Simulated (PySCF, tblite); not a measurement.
# C₅H₆: changes of charge, electronic excitations, EPR parameters

Aim: compute the changes of charge, electronic excitations, EPR parameters of C₅H₆ (`C1=CCC=C1`).

Computed with tblite 0.8.0 and PySCF 2.14.0 and routines of our own; the level stands in each step. Atoms count from 0.

**What was measured.**

For the adiabatic first ionization energy of gaseous cyclopentadiene, mass-selected threshold photoelectron spectroscopy gives $8.57\ \mathrm{eV}$, read from the strong transition that dominates the spectrum at $m/z = 66$; the molecule was a pyrolysis product in an argon-seeded beam [2]. That study finds good agreement with the known adiabatic value and assigns the ionic ground state to removal of an electron from the $1a_2$ $\pi$ orbital [2]. A reference work lists $8.56\ \mathrm{eV}$ [1].

The total electric dipole moment is given in reference works as $0.419\ \mathrm{D}$ [4] and $0.42\ \mathrm{D}$ [3], which are the same value to two figures. By symmetry it lies along the twofold axis.

A compiled structure from microwave spectroscopy, dating from 1965, has $\mathrm{C{=}C}$ double bonds of $1.342\ \text{Å}$, a single bond of $1.469\ \text{Å}$ between them, and bonds of $1.509\ \text{Å}$ to the $\mathrm{CH_2}$ carbon, where the ring angle is $102.8^\circ$ [5]. Zero-point motion tends to make bond lengths derived from rotational spectra longer than equilibrium ones, by a few thousandths of an ångström.

The electron affinity, compiled from work of 1984, is $-1.05\ \mathrm{eV}$ and refers to an unbound anion [1]. It is the least direct value to compare, because an ordinary bound-state calculation with very diffuse functions tends towards the neutral molecule and a free electron.

Sources

[1] a printed reference work, on ionization energies and electron affinities of organic molecules
[2] "Decomposition of Picolyl Radicals at High Temperature: A Mass Selective Threshold Photoelectron Spectroscopy Study" (2019, doi:10.1002/chem.201903937)
[3] a printed reference work, on calculated versus experimental dipole moments of hydrocarbons
[4] a printed reference work, on electric dipole moments of organic molecules
[5] a printed reference work, on microwave structures of aromatic five-membered ring molecules

Compared below:

“Decomposition of Picolyl Radicals at High Temperature: A Mass Selective Threshold Photoelectron Spectroscopy Study”, 2019, pmc:6972682 reports, for the gas of C5H6: ionisation energy 8.57 eV (adiabatic).

The results are compared with them further down.

## Step 1: The system as given

11 atoms, charge 0, multiplicity 1; geometry from: start built from the parent or by distance geometry.

## Step 2: Relaxing the molecule with GFN2-xTB

What the job is given:

```
{"job": {"kind": "relax", "xc": "GFN2-xTB", "basis": "xTB"}, "charge": 0, "multiplicity": 1}
C     -1.014200     0.751500    -0.217800
C      0.225900     1.128900    -0.159700
C      1.134400    -0.055000     0.137800
C      0.128600    -1.144700     0.182900
C     -1.098500    -0.688700     0.014300
H     -1.875600     1.419700    -0.410300
H      0.567400     2.140900    -0.269800
H      1.731400     0.081600     1.052600
H      1.778200    -0.108100    -0.783200
H      0.420100    -2.186000     0.397500
H     -1.986700    -1.334800     0.003700
```

The run is started by

```sh
$ OMP_NUM_THREADS=1 python redox_run.py task.json out
```

The driver reads the jobs from task.json and runs them one after another.

What it wrote:

```text
step      E/eV     max force
  0    -372.97082    3.136
  1    -373.05300    2.401
  2    -373.12650    0.628
  3    -373.14794    0.359
  4    -373.16457    0.419
  5    -373.17078    0.259
  6    -373.17487    0.229
  7    -373.17998    0.301
  8    -373.18324    0.190
  9    -373.18442    0.094
 10    -373.18488    0.060
 11    -373.18533    0.071
 12    -373.18565    0.062
 13    -373.18583    0.038
 14    -373.18597    0.031
 15    -373.18615    0.050
 16    -373.18632    0.054
 17    -373.18644    0.040
 18    -373.18655    0.032
 19    -373.18668    0.047
 20    -373.18682    0.049
 21    -373.18693    0.032
 22    -373.18699    0.022
 23    -373.18703    0.023
 24    -373.18709    0.032
 25    -373.18713    0.027
 26    -373.18717    0.018
 27    -373.18719    0.018
 28    -373.18720    0.018
 29    -373.18722    0.017
 30    -373.18723    0.009
```

Step by step:

```
step  energy from step 0 (eV)  largest force (eV/Å)
   0                   0.0000                3.1359
   1                  -0.0822                2.4013
   2                  -0.1557                0.6280
   3                  -0.1771                0.3592
   4                  -0.1938                0.4186
   5                  -0.2000                0.2592
   6                  -0.2040                0.2292
   7                  -0.2092                0.3007
   8                  -0.2124                0.1900
   9                  -0.2136                0.0943
  10                  -0.2141                0.0601
  11                  -0.2145                0.0707
  12                  -0.2148                0.0616
  13                  -0.2150                0.0383
  14                  -0.2151                0.0309
  15                  -0.2153                0.0498
  16                  -0.2155                0.0541
  17                  -0.2156                0.0400
  18                  -0.2157                0.0325
  19                  -0.2159                0.0474
  20                  -0.2160                0.0493
  21                  -0.2161                0.0316
  22                  -0.2162                0.0221
  23                  -0.2162                0.0229
  24                  -0.2163                0.0322
  25                  -0.2163                0.0267
  26                  -0.2163                0.0185
  27                  -0.2164                0.0176
  28                  -0.2164                0.0180
  29                  -0.2164                0.0173
  30                  -0.2164                0.0093
```

Distances of close pairs at the start and the end, largest changes first:

```
  bond  before (Å)  after (Å)  change (Å)
 C0–C1       1.298      1.339      +0.041
 C2–H8       1.125      1.092      -0.033
 C0–H5       1.107      1.076      -0.031
 C1–C2       1.522      1.493      -0.028
 C3–H9       1.102      1.075      -0.028
C4–H10       1.098      1.075      -0.023
 C3–C4       1.320      1.339      +0.019
 C0–C4       1.461      1.448      -0.013
```

The final coordinates are the input of the step that follows.

## Step 3: Vibrational analysis with GFN2-xTB

What the job is given:

```
{"job": {"kind": "ir", "xc": "GFN2-xTB", "basis": "xTB"}, "charge": 0, "multiplicity": 1}
C     -1.044340     0.740822    -0.208516
C      0.230080     1.148371    -0.159491
C      1.117345    -0.024988     0.097002
C      0.146086    -1.155699     0.184137
C     -1.096409    -0.690505     0.004188
H     -1.912518     1.353146    -0.376423
H      0.603006     2.149203    -0.278853
H      1.689861     0.092048     1.019812
H      1.839377    -0.172196    -0.709140
H      0.445202    -2.171867     0.365413
H     -2.006842    -1.262995     0.009943
```

What it wrote:

```text
mode    cm-1     km/mol
  1     328.1     14.66
  2     504.6      0.00
  3     705.7     30.96
  4     766.2      0.01
  5     773.2      0.14
  6     785.6      1.97
  7     871.0      0.03
  8     878.8      0.00
  9     908.6      0.76
 10     982.1     11.23
 11    1021.9      7.95
 12    1052.8      0.00
 13    1067.5      3.08
 14    1098.7      0.01
 15    1120.1      4.16
 16    1223.4      4.14
 17    1266.5      0.95
 18    1343.3      0.00
 19    1394.9     26.51
 20    1554.7     13.30
 21    1641.7      0.08
 22    2952.6     17.89
 23    2977.0     18.18
 24    3120.7      2.40
 25    3125.8     45.11
 26    3137.4     97.17
 27    3142.8     12.72
ZPE 237.732  H(298)-E 251.265  G(298)-E 169.555 kJ/mol  S 274.06 J/(mol K)
```

Which atoms move in the most intense modes:

```
cm⁻¹  km/mol                                atoms
 328    14.7   H8 25 %, H7 25 %, C3 14 %, C1 14 %
 706    31.0  H9 23 %, H6 23 %, C2 12 %, H10 10 %
1395    26.5                     H7 44 %, H8 44 %
1555    13.3   C1 26 %, C3 26 %, C0 20 %, C4 20 %
2953    17.9                     H7 47 %, H8 44 %
2977    18.2                     H8 49 %, H7 46 %
3126    45.1  H10 28 %, H9 25 %, H6 20 %, H5 20 %
3137    97.2            H6 39 %, H9 33 %, H5 11 %
```

## Step 4: Relaxing the molecule at PBE0-D3(BJ)/def2-SVP

Settings changed since step 3:

```diff
@@ -1,2 +1,2 @@
-{"job": {"kind": "ir", "xc": "GFN2-xTB", "basis": "xTB"}, "charge": 0, "multiplicity": 1}
+{"job": {"xc": "PBE0", "basis": "def2-SVP", "d3": "d3bj", "grid": 1, "kind": "geom"}, "charge": 0, "multiplicity": 1}
 C     -1.044340     0.740822    -0.208516
```

What it wrote:

```text
step   0  E = -193.73343707  max force = 0.014167
step   1  E = -193.73507674  max force = 0.002869
step   2  E = -193.73509033  max force = 0.000044
optimisation converged
```

Run time: 9.6 s. Hardware: 1 thread of Arm Neoverse V1, shared host.

Step by step:

```
step  energy from step 0 (eV)  largest force component (eV/Å)
   0                   0.0000                          0.7285
   1                  -0.0446                          0.1475
   2                  -0.0450                          0.0023
```

Close pairs (by a distance rule), those that changed most:

```
  bond  before (Å)  after (Å)  change (Å)
C4–H10       1.075      1.092      +0.016
 C3–H9       1.075      1.091      +0.016
 C0–H5       1.076      1.092      +0.016
 C1–H6       1.075      1.091      +0.016
 C0–C4       1.448      1.464      +0.016
 C2–H8       1.092      1.106      +0.014
 C2–H7       1.092      1.107      +0.014
 C3–C4       1.339      1.351      +0.012
```

The end geometry stands in the next job.

```
                         at the end point                value
  point group (found at 0.08 Å tolerance)                  C2v
rotational constants (GHz, main isotopes)  8.473, 8.261, 4.294
                        dipole moment (D)                 0.55
```

## Step 5: Harmonic vibrations (C₅H₆): PBE0-D3(BJ)/def2-SVP

What the job is given:

```
{"job": {"xc": "PBE0", "basis": "def2-SVP", "d3": "d3bj", "grid": 2, "kind": "hessian"}, "charge": 0, "multiplicity": 1}
C     -1.051439     0.747793    -0.206937
C      0.234175     1.158636    -0.159357
C      1.113691    -0.024097     0.093842
C      0.152402    -1.166228     0.183899
C     -1.102406    -0.699209     0.006679
H     -1.923815     1.381582    -0.376879
H      0.598268     2.179423    -0.282215
H      1.706398     0.092004     1.020998
H      1.855006    -0.169575    -0.714609
H      0.444057    -2.201529     0.364938
H     -2.018079    -1.293350     0.018113
```

What it wrote:

```text
coarse grid: 9152 points
cycle   1  E = -193.6745773937  dE =  6.444e-01  |g| = 3.208e-01  |ddm| = 3.520e+00
cycle   2  E = -193.6719758274  dE =  2.602e-03  |g| = 3.486e-01  |ddm| = 7.543e-01
cycle   3  E = -193.7049312274  dE = -3.296e-02  |g| = 2.670e-02  |ddm| = 4.127e-01
cycle   4  E = -193.7049345751  dE = -3.348e-06  |g| = 2.582e-02  |ddm| = 4.993e-02
cycle   5  E = -193.7051068169  dE = -1.722e-04  |g| = 5.184e-03  |ddm| = 3.107e-02
cycle   6  E = -193.7051138334  dE = -7.016e-06  |g| = 7.265e-04  |ddm| = 6.319e-03
final grid: 88272 points
cycle   7  E = -193.7350932976  dE = -1.722e-05  |g| = 6.270e-03  |ddm| = 2.672e-02
cycle   8  E = -193.7350908025  dE =  2.495e-06  |g| = 7.129e-03  |ddm| = 1.385e-02
cycle   9  E = -193.7351042781  dE = -1.348e-05  |g| = 3.276e-04  |ddm| = 7.244e-03
cycle  10  E = -193.7351042909  dE = -1.283e-08  |g| = 2.392e-04  |ddm| = 5.697e-04
cycle  11  E = -193.7351043065  dE = -1.557e-08  |g| = 2.461e-05  |ddm| = 2.736e-04
cycle  12  E = -193.7351043066  dE = -1.330e-10  |g| = 1.029e-05  |ddm| = 3.834e-05
cycle  13  E = -193.7351043067  dE = -2.876e-11  |g| = 1.710e-06  |ddm| = 1.063e-05
converged SCF energy = -193.7351043067

mode    cm-1
  1     334.7
  2     528.0
  3     682.1
  4     719.4
  5     811.1
  6     812.3
  7     903.5
  8     948.2
  9     968.3
 10     972.5
 11     978.4
 12    1037.6
 13    1097.9
 14    1105.5
 15    1123.1
 16    1262.5
 17    1330.1
 18    1365.1
 19    1415.9
 20    1593.1
 21    1673.8
 22    3047.7
 23    3089.4
 24    3225.1
 25    3234.9
 26    3253.1
 27    3258.7
ZPE 243.871  H(298)-E 257.272  G(298)-E 175.699 kJ/mol  S 273.60 J/(mol K)
```

Wall time 2.3 min (1 thread of Arm Neoverse V1, shared host); peak memory 1.6 GiB.

Zero-point energy 243.87 kJ/mol (xTB gave 237.73).

## Step 6: Single point (C₅H₆): wB97X-D3(BJ)/ma-def2-TZVP

Geometry: PBE0-D3(BJ)/def2-SVP.

Settings changed since step 5:

```diff
@@ -1,2 +1,2 @@
-{"job": {"xc": "PBE0", "basis": "def2-SVP", "d3": "d3bj", "grid": 2, "kind": "hessian"}, "charge": 0, "multiplicity": 1}
+{"job": {"kind": "sp", "xc": "wB97X", "basis": "ma-def2-TZVP", "d3": "d3bj", "grid": 2}, "charge": 0, "multiplicity": 1}
 C     -1.051439     0.747793    -0.206937
```

What it wrote:

```text
coarse grid: 9152 points
cycle   1  E = -194.2664180219  dE =  9.641e-01  |g| = 2.448e-01  |ddm| = 2.555e+00
cycle   2  E = -194.2818362311  dE = -1.542e-02  |g| = 1.322e-01  |ddm| = 4.586e-01
cycle   3  E = -194.2860352595  dE = -4.199e-03  |g| = 3.733e-02  |ddm| = 1.622e-01
cycle   4  E = -194.2864686709  dE = -4.334e-04  |g| = 9.213e-03  |ddm| = 8.004e-02
cycle   5  E = -194.2864921384  dE = -2.347e-05  |g| = 4.141e-03  |ddm| = 1.671e-02
cycle   6  E = -194.2864987404  dE = -6.602e-06  |g| = 8.584e-04  |ddm| = 8.196e-03
final grid: 88272 points
cycle   7  E = -194.2704287700  dE = -3.635e-05  |g| = 2.355e-03  |ddm| = 6.780e-02
cycle   8  E = -194.2704296422  dE = -8.723e-07  |g| = 1.638e-03  |ddm| = 6.530e-03
cycle   9  E = -194.2704302622  dE = -6.200e-07  |g| = 2.764e-04  |ddm| = 1.616e-03
cycle  10  E = -194.2704302868  dE = -2.452e-08  |g| = 1.539e-04  |ddm| = 6.648e-04
cycle  11  E = -194.2704302936  dE = -6.811e-09  |g| = 3.105e-05  |ddm| = 1.793e-04
converged SCF energy = -194.2704302936
```

It took 9.2 s on 1 thread of Arm Neoverse V1, shared host; peak memory 0.7 GiB.

## Step 7: Single point (C5H6+ (doublet)): wB97X-D3(BJ)/ma-def2-TZVP

Geometry: PBE0-D3(BJ)/def2-SVP, that of another charge or spin state.

Settings changed since step 6:

```diff
@@ -1,2 +1,2 @@
-{"job": {"kind": "sp", "xc": "wB97X", "basis": "ma-def2-TZVP", "d3": "d3bj", "grid": 2}, "charge": 0, "multiplicity": 1}
+{"job": {"kind": "sp", "xc": "wB97X", "basis": "ma-def2-TZVP", "d3": "d3bj", "grid": 2}, "charge": 1, "multiplicity": 2}
 C     -1.051439     0.747793    -0.206937
```

What it wrote:

```text
final grid: 88272 points
cycle   1  E = -193.9442679136  dE = -2.623e-02  |g| = 1.690e-01  |ddm| = 3.363e-01
cycle   2  E = -193.9522079847  dE = -7.940e-03  |g| = 1.120e-01  |ddm| = 2.131e-01
cycle   3  E = -193.9582675160  dE = -6.060e-03  |g| = 7.732e-03  |ddm| = 8.185e-02
cycle   4  E = -193.9584208889  dE = -1.534e-04  |g| = 4.422e-03  |ddm| = 1.830e-02
cycle   5  E = -193.9584791612  dE = -5.827e-05  |g| = 2.604e-03  |ddm| = 9.609e-03
cycle   6  E = -193.9584951127  dE = -1.595e-05  |g| = 7.798e-04  |ddm| = 5.333e-03
cycle   7  E = -193.9584972218  dE = -2.109e-06  |g| = 2.640e-04  |ddm| = 2.712e-03
cycle   8  E = -193.9584973250  dE = -1.031e-07  |g| = 1.106e-04  |ddm| = 5.527e-04
cycle   9  E = -193.9584973417  dE = -1.677e-08  |g| = 2.575e-05  |ddm| = 2.848e-04
cycle  10  E = -193.9584973432  dE = -1.433e-09  |g| = 6.253e-06  |ddm| = 8.563e-05
converged SCF energy = -193.9584973432
```

Run time: 18 s. Hardware: 1 thread of Arm Neoverse V1, shared host; peak memory 0.8 GiB.

## Step 8: Optimising the geometry with GFN2-xTB

This step treats C5H6+ (doublet), labelled `[CH]1C=CC[CH+]1` (the label fixes atoms and charge, not where charge and spin sit).

What the job is given:

```
{"job": {"kind": "relax", "xc": "GFN2-xTB", "basis": "xTB"}, "charge": 1, "multiplicity": 2}
C     -1.035200     0.741700    -0.212200
C      0.223400     1.167300    -0.182400
C      1.131100    -0.031700     0.097000
C      0.149900    -1.151600     0.163300
C     -1.105600    -0.703000     0.018000
H     -1.934800     1.379900    -0.385700
H      0.598700     2.185300    -0.293200
H      1.717800     0.101000     1.026000
H      1.864000    -0.176400    -0.715800
H      0.434700    -2.204200     0.370200
H     -2.025000    -1.297300     0.011200
```

What it wrote:

```text
step      E/eV     max force
  0    -359.34744    4.172
  1    -359.54824    2.056
  2    -359.61047    0.465
  3    -359.62217    0.390
  4    -359.62971    0.217
  5    -359.63228    0.102
  6    -359.63283    0.082
  7    -359.63359    0.075
  8    -359.63401    0.062
  9    -359.63422    0.034
 10    -359.63430    0.026
 11    -359.63435    0.022
 12    -359.63439    0.017
 13    -359.63440    0.009
```

The steps of the relaxation:

```
step  energy from step 0 (eV)  largest force (eV/Å)
   0                   0.0000                4.1724
   1                  -0.2008                2.0557
   2                  -0.2630                0.4646
   3                  -0.2747                0.3902
   4                  -0.2823                0.2168
   5                  -0.2848                0.1019
   6                  -0.2854                0.0817
   7                  -0.2862                0.0755
   8                  -0.2866                0.0624
   9                  -0.2868                0.0337
  10                  -0.2869                0.0265
  11                  -0.2869                0.0220
  12                  -0.2869                0.0170
  13                  -0.2870                0.0087
```

Distances of close pairs at the start and the end, largest changes first:

```
  bond  before (Å)  after (Å)  change (Å)
 C0–C1       1.329      1.393      +0.064
 C0–C4       1.465      1.402      -0.062
 C3–C4       1.341      1.393      +0.052
 C1–C2       1.530      1.479      -0.051
 C0–H5       1.117      1.077      -0.040
 C3–H9       1.110      1.078      -0.032
C4–H10       1.095      1.077      -0.018
 C1–H6       1.091      1.078      -0.013
```

The end geometry stands in the next job.

(Continued in part 2 of 4.)
